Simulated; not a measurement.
# InP (F-43m): SCF with some post-processing

Wanted for InP (F-43m): an SCF with some post-processing.

The COD entry's cell or inner coordinates are ideal or old and differ from later refinements, so a difference from it is no clean test against experiment.

Program: an electronic-structure code through its Python package. Level of theory: DFT LDA, plane waves, PAW. These are calculated values, not measurements.

**The experiment to reproduce.**

A printed reference work, data compilation reports, for a bulk crystal of InP at 1.6 K: band gap 1.4236 eV (direct).

The runs below are set against these values where they give the same quantity.

## 1. The system

It takes space group F-43m (No. 216, cubic). Conventional cell: a = 5.861 Å, b = 5.861 Å, c = 5.861 Å, α = 90.00°, β = 90.00°, γ = 90.00°. In (site symmetry -43m) is surrounded by 4 P at 2.54 Å. P (site symmetry -43m) is surrounded by 4 In at 2.54 Å.

The script holds or builds the structure itself.

## 2. The script

run_analyse.py reads:

```python
"""One SCF of InP and its post-processing."""

from collections import Counter
import warnings

import dft as az
import numpy as np
from pymatgen.analysis.ewald import EwaldSummation
from pymatgen.core import Structure
from pymatgen.symmetry.analyzer import SpacegroupAnalyzer
from scipy.ndimage import map_coordinates


def main() -> None:
    warnings.simplefilter("ignore", az.DeckWarning)

    lattice = az.Lattice.of(
        (0.0, 2.9305, 2.9305),
        (2.9305, 0.0, 2.9305),
        (2.9305, 2.9305, 0.0),
    )
    sites = [
        ("In", (0.0, 0.0, 0.0)),
        ("P", (0.25, 0.25, 0.25)),
    ]
    inp = az.Crystal(lattice=lattice)
    for symbol, position in sites:
        inp = inp.atom(symbol, position)

    calc = inp.calculation()
    calc = calc.functional("LDA")
    calc = calc.basis(16 * az.Ha)
    calc = calc.accuracy("high")
    calc = calc.kpoints(7, center="gamma")
    calc = calc.occupations(az.OccupationsMethod.FIXED)
    calc = calc.scf(tolerance=1e-07).compute(density=True, bader_charges=True)
    calc = calc.band_densities([("v1", "v1"), ("c1", "c1")])
    def show(event):
        row = event["data"]
        if event["event"] == "scf_iter" and row.get("harris_foulkes_ev") is not None:
            print(f"  iteration {row['iter']:3d}  Harris-Foulkes {row['harris_foulkes_ev']:.5f} eV  residual {row['dr2_ev']:.2e}")


    res = calc.session().plan().execute(on_event=show)
    rep = res.report

    print(f"free energy      {rep['free_energy_ev']:.5f} eV")
    print(f"per atom         {rep['free_energy_ev'] / len(res.lattice.sites):.5f} eV")
    print(f"SCF iterations   {rep['n_iterations']}  (converged: {rep['converged']})")

    print(calc.to_python())

    # how spread out the top filled and lowest empty bands are
    for name, window in zip(("top filled band", "lowest empty band"), res.band_densities().windows):
        field = window.outcome.density.channels[0].density_e_per_ang3
        ratio = field.mean() ** 2 / np.mean(field ** 2)
        print(f"{name}: band {window.window.first}, participation ratio {ratio:.3f} of the cell")

    final = Structure(res.lattice.cell_ang, [s.symbol for s in res.lattice.sites], [s.position_frac for s in res.lattice.sites])
    # smooth valence density along the shortest bond of atom 0
    rho = res.density()
    total = sum(channel.density_e_per_ang3 for channel in rho.channels[:2])
    grid_cell = np.asarray(rho.fft_grid_basis) @ res.lattice.cell_ang
    partner = min(final.get_neighbors(final[0], 5.0), key=lambda n: n.nn_distance)
    line = np.linspace(final[0].coords, partner.coords, 9)
    points = (line @ np.linalg.inv(grid_cell)) * rho.dims
    values = map_coordinates(total, points.T, order=3, mode="grid-wrap")
    print(f"from {final[0].specie} to {partner.specie}, {partner.nn_distance:.3f} A")
    for t, value in zip(np.linspace(0, partner.nn_distance, 9), values):
        print(f"{t:7.3f} A  {value:9.4f} e/A^3")

    # shortest distances, periodic images included
    for index, site in enumerate(final):
        near = final.get_neighbors(site, 4.5)
        edge = 1.15 * min(n.nn_distance for n in near)
        shell = Counter((round(n.nn_distance, 2), n.specie.symbol) for n in near if n.nn_distance < edge)
        print(f"{index:2d} {site.specie.symbol:2s}", ", ".join(f"{count} {symbol} at {d:.2f}" for (d, symbol), count in sorted(shell.items())))

    analyser = SpacegroupAnalyzer(final, symprec=0.01)
    standard = analyser.get_conventional_standard_structure()
    print(analyser.get_crystal_system(), analyser.get_space_group_symbol(), len(standard), "atoms in the conventional cell")
    print("a b c (A):", [round(x, 4) for x in standard.lattice.abc], " angles:", [round(x, 2) for x in standard.lattice.angles])
    print(f"mass density {float(final.density):.3f} g/cm^3")

    # point charges of the Bader values: a model, not a term of the DFT energy
    charges = [a.partial_charge_e for a in res.bader_charges().atoms]
    shift = sum(charges) / len(charges)
    ionic = final.copy()
    ionic.add_oxidation_state_by_site([q - shift for q in charges])
    print("Bader charges", [round(q, 3) for q in charges])
    print(f"point-charge energy {EwaldSummation(ionic).total_energy / len(ionic):.3f} eV/atom")


if __name__ == "__main__":
    main()
```

## 3. The input behind the calls

The package turns the script's settings into the engine's input:

```yaml
crystal:
  lattice:
    - [0.0, 2.9305, 2.9305]
    - [2.9305, 0.0, 2.9305]
    - [2.9305, 2.9305, 0.0]
  atoms:
    - { symbol: In, position: [0.0, 0.0, 0.0] }
    - { symbol: P, position: [0.25, 0.25, 0.25] }
accuracy: high
basis:
  ecutwfc: 435.382179935808
kpoints:
  mp_grid:
    grid: [7, 7, 7]
    shift: [0.0, 0.0, 0.0]
hamiltonian:
  xc: lda
scf:
  convergence:
    dr2_threshold: 1.0e-07
  occupations:
    method: fixed
output:
  write_density: true
  band_densities:
    - { bands: [v1, v1] }
    - { bands: [c1, c1] }
  bader: true
```

## 4. Running it

Run with:

```sh
$ python run_analyse.py
```

Log:

```text
  iteration   1  Harris-Foulkes -6183.55685 eV  residual 3.47e-02
  iteration   2  Harris-Foulkes -6183.54487 eV  residual 2.15e-03
  iteration   3  Harris-Foulkes -6183.54433 eV  residual 3.77e-04
  iteration   4  Harris-Foulkes -6183.54423 eV  residual 2.40e-05
  iteration   5  Harris-Foulkes -6183.54423 eV  residual 2.15e-07
  iteration   6  Harris-Foulkes -6183.54423 eV  residual 6.64e-09
free energy      -6183.54423 eV
per atom         -3091.77212 eV
SCF iterations   6  (converged: True)
(
    az.Lattice.of(((0.0, 2.9305, 2.9305), (2.9305, 0.0, 2.9305), (2.9305, 2.9305, 0.0)))
    .atom("In", (0.0, 0.0, 0.0))
    .atom("P", (0.25, 0.25, 0.25))
    .calculation()
    .accuracy("high")
    .basis(cutoff=435.382179935808)
    .kpoints(7, 7, 7, shift=(0.0, 0.0, 0.0))
    .functional("lda")
    .scf(tolerance=1e-07)
    .occupations(method="fixed")
    .density()
    .band_densities((("v1", "v1"), ("c1", "c1")))
    .bader_charges()
)

top filled band: band 9, participation ratio 0.474 of the cell
lowest empty band: band 10, participation ratio 0.731 of the cell
from In to P, 2.538 A
  0.000 A    13.0229 e/A^3
  0.317 A     8.6794 e/A^3
  0.634 A     2.8250 e/A^3
  0.952 A     0.6779 e/A^3
  1.269 A     0.4531 e/A^3
  1.586 A     0.6291 e/A^3
  1.903 A     0.7832 e/A^3
  2.221 A     0.2902 e/A^3
  2.538 A     0.0256 e/A^3
 0 In 4 P at 2.54
 1 P  4 In at 2.54
cubic F-43m 8 atoms in the conventional cell
a b c (A): [5.861, 5.861, 5.861]  angles: [90.0, 90.0, 90.0]
mass density 4.810 g/cm^3
Bader charges [0.779, -0.779]
point-charge energy -2.817 eV/atom
```

Run time: 18 s. Hardware: 1 thread of Arm Neoverse V2, shared host; peak memory 0.41 GiB.

## 5. The run's own record

From the engine's report, whether the script printed it or not:

```csv
item,value
SCF cycles in all,6
k-points solved,20
plane waves,1037
bands,13
valence electrons,18
free energy (eV),-6183.54423
Fermi level (eV),6.745
"lowest empty less highest filled level on the mesh, by band count (eV)",0.480
```

## 6. Outcome

```
       quantity                               value
    free energy  -6183.5442 eV (-3091.7721 eV/atom)
gap on the mesh                             0.48 eV
  Bader charges                 In +0.78, P -0.78 e
```

On the mesh the gap is 0.48 eV; the true edges may lie between its points. Against the measured gap of InP, 1.4236 eV (direct; 1.6 K; a printed reference work, data compilation), the calculated 0.48 eV is off by -66.3 %. Semilocal functionals underestimate gaps, which is the main cause of such a shortfall; excitons and temperature, left out, lower measured gaps and so can't explain it. Bader charges of up to 0.8 e point to polar bonding. Reading the output:
- Of the deposited cell: the entry's cell lengths or inner coordinates differ somewhat from later room-temperature determinations.
- Grid values close to the nuclei reflect the PAW or pseudopotential construction, not the all-electron fields.
- Gaps and levels are Kohn-Sham values on a finite set of k-points, without spin-orbit coupling.
